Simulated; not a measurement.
# C2H7N: energies up the ladder

The task, for C2H7N: energies up the ladder.

Method: the levels named in each step.

### Step 1. The starting structure

Bond lengths: C1–N2 1.448 Å, N2–C3 1.448 Å, C1–H4 1.102 Å, C1–H5 1.090 Å, C1–H6 1.089 Å, N2–H7 1.016 Å, C3–H8 1.102 Å, C3–H9 1.089 Å, C3–H10 1.090 Å. Angles (14 of 15 angles, heavy atoms first): C1–N2–C3 112.7°, C1–N2–H7 109.5°, C3–N2–H7 109.5°, N2–C1–H4 113.6°, N2–C1–H5 108.5°, N2–C1–H6 109.0°, N2–C3–H8 113.6°, N2–C3–H9 109.0°, N2–C3–H10 108.5°, H4–C1–H5 108.2°, H4–C1–H6 108.8°, H5–C1–H6 108.6°, H8–C3–H9 108.8°, H8–C3–H10 108.2°.

As a file:

```xyz
10

C     1.1957    0.1073    0.2750
N    -0.0023    0.1119   -0.5381
C    -1.1988   -0.1651    0.2289
H     1.3663   -0.8435    0.8046
H     1.1123    0.9004    1.0188
H     2.0560    0.3151   -0.3589
H     0.0904   -0.5749   -1.2817
H    -1.1715   -1.1323    0.7558
H    -2.0591   -0.1531   -0.4381
H    -1.3239    0.6232    0.9719
```

### Step 2. A rough first relaxation, PBE-D4/def2-SVP

Input file input.yaml:

```yaml
crystal:
  periodic: [false, false, false]
  atoms:
    - { symbol: C, position_ang: [1.19572, 0.10732, 0.27501] }
    - { symbol: "N", position_ang: [-0.00232, 0.11185, -0.53809] }
    - { symbol: C, position_ang: [-1.19884, -0.16515, 0.22894] }
    - { symbol: H, position_ang: [1.36632, -0.8435, 0.80459] }
    - { symbol: H, position_ang: [1.11228, 0.9004, 1.01879] }
    - { symbol: H, position_ang: [2.05596, 0.31511, -0.35892] }
    - { symbol: H, position_ang: [0.09041, -0.57486, -1.28168] }
    - { symbol: H, position_ang: [-1.17153, -1.13227, 0.75575] }
    - { symbol: H, position_ang: [-2.05905, -0.15312, -0.4381] }
    - { symbol: H, position_ang: [-1.32395, 0.62319, 0.97191] }
basis:
  gaussian: { orbitals: def2-SVP }
hamiltonian:
  xc: pbe
  dispersion: d4
relax:
  f_tol: 0.03
  max_steps: 200
```

Started as:

```console
$ dft run input.yaml --threads 4 --pin off --max-ram 10240MiB --backend cpu --events-out ev --progress --plain --runs-dir out
```

The runs that follow: Relaxation, PBE0-D4/def2-TZVPP; Frequencies, PBE0-D4/def2-TZVPP; Single point, PBE-D4/def2-TZVPP; Single point, r2SCAN-D4/def2-TZVPP; Single point, B3LYP-D4/def2-TZVPP; Single point, wB97M-V/def2-TZVPP; Single point, B2PLYP/def2-TZVPP; Single point, LDA/def2-TZVPP; Single point, PBE0-D4/def2-SVP; Single point, PBE-D4/def2-SVP; Single point, CCSD(T)/def2-TZVPP; Single point, MP2/def2-QZVPP.

**Question.** What will these runs give? Wanted: C1–N2 at PBE0-D4/def2-TZVPP; N2–C3 at PBE0-D4/def2-TZVPP; frequencies at PBE0-D4/def2-TZVPP; energy at CCSD(T)/CBS.

The runs gave:

| quantity | value |
| --- | --- |
| C1–N2 at PBE0-D4/def2-TZVPP | 1.445 Å |
| N2–C3 at PBE0-D4/def2-TZVPP | 1.445 Å |
| frequencies at PBE0-D4/def2-TZVPP | 235 to 3573 cm⁻¹ |
| energy at CCSD(T)/CBS | -3673.625 eV |

**Reading.** Against the measured dipole moment of C2H7N, 1.03 D (NIST CCCBDB Release 22 (SRD 101), experimental dipoles), the calculated 0.93 D is off by -9.3 %. That is PBE0-D4/def2-TZVPP. No mode is imaginary, so the geometry is a minimum. These totals serve in differences with atoms or fragments at the same level; alone they don't rank the methods.

**Sources of the measured values.**

Dimethylamine, (CH₃)₂NH: gas-phase measurements

Q: What are the shape and polarity of the free molecule?
A: A reference work gives a C–N bond length of 1.455 Å and a C–N–C angle of 111.5° [4]. The compiled total dipole moment is 1.03 D [3].

Q: How high is the barrier to inversion at nitrogen?
A: Microwave spectroscopy gives 4.4 ± 1.1 kcal/mol [2]. The uncertainty is a quarter of the barrier, so the value tests a calculation only coarsely.

Q: What are the thermochemical values of the gas?
A: At 298.15 K the compiled enthalpy of formation from the elements is −4.41 kcal/mol, and the standard entropy is 65.24 cal/(mol K) [1].

Q: How strongly are the N–H hydrogen and an added proton bound?
A: The compiled N–H bond dissociation enthalpy is 382.8 ± 8.4 kJ/mol at 298 K [6]. This is an older value, and later work puts it about 13 kJ/mol higher. The compiled proton affinity, for protonation at nitrogen, is 922.6 kJ/mol [7]; it rests on an older scale, and the modern evaluated value is about 7 kJ/mol higher. Zero-point energy lowers both quantities relative to purely electronic energy differences, by roughly 30 to 40 kJ/mol.

Q: What is known of the dimer?
A: In photoionization of neutral clusters, the protonated monomer appears from the dimer at 8.1 eV [5]. This is an ion-yield threshold, not the ionization energy of the single molecule.

Sources

[1] a printed reference work, on physical properties and handling of methylamines
[2] a printed reference work, on pyramidal nitrogen inversion barriers and tunneling splittings
[3] a printed reference work, on electric dipole moments of carbon-containing molecules
[4] a printed reference work, on structures of covalent nitrogen compounds and metal amides
[5] a printed reference work, on photoionization of ammonia and alkylamine clusters
[6] a printed reference work, on bond dissociation energies of polyatomic molecules
[7] a printed reference work, on basicity and complexation of saturated heterocycles

NIST CCCBDB Release 22 (SRD 101), experimental dipoles reports, for the gas of C2H7N: dipole moment 1.03 D.

Timing: 13 of the runs behind this (inputs of 10 atoms) took 0.39 to 31 s of wall time each (median 1.7 s), on 4 threads of Arm Neoverse V2. Among them: PBE-D4/def2-SVP single point, 0.39 s; LDA/def2-TZVPP single point, 0.51 s; B3LYP-D4/def2-TZVPP single point, 1 s; wB97M-V/def2-TZVPP single point, 3.1 s; CCSD(T)/def2-TZVPP single point, 7.2 s; PBE0-D4/def2-TZVPP vibrational analysis, 31 s. The times give a sense of scale, and aren't a controlled comparison. The hosts were shared with other jobs. The program was a development build.
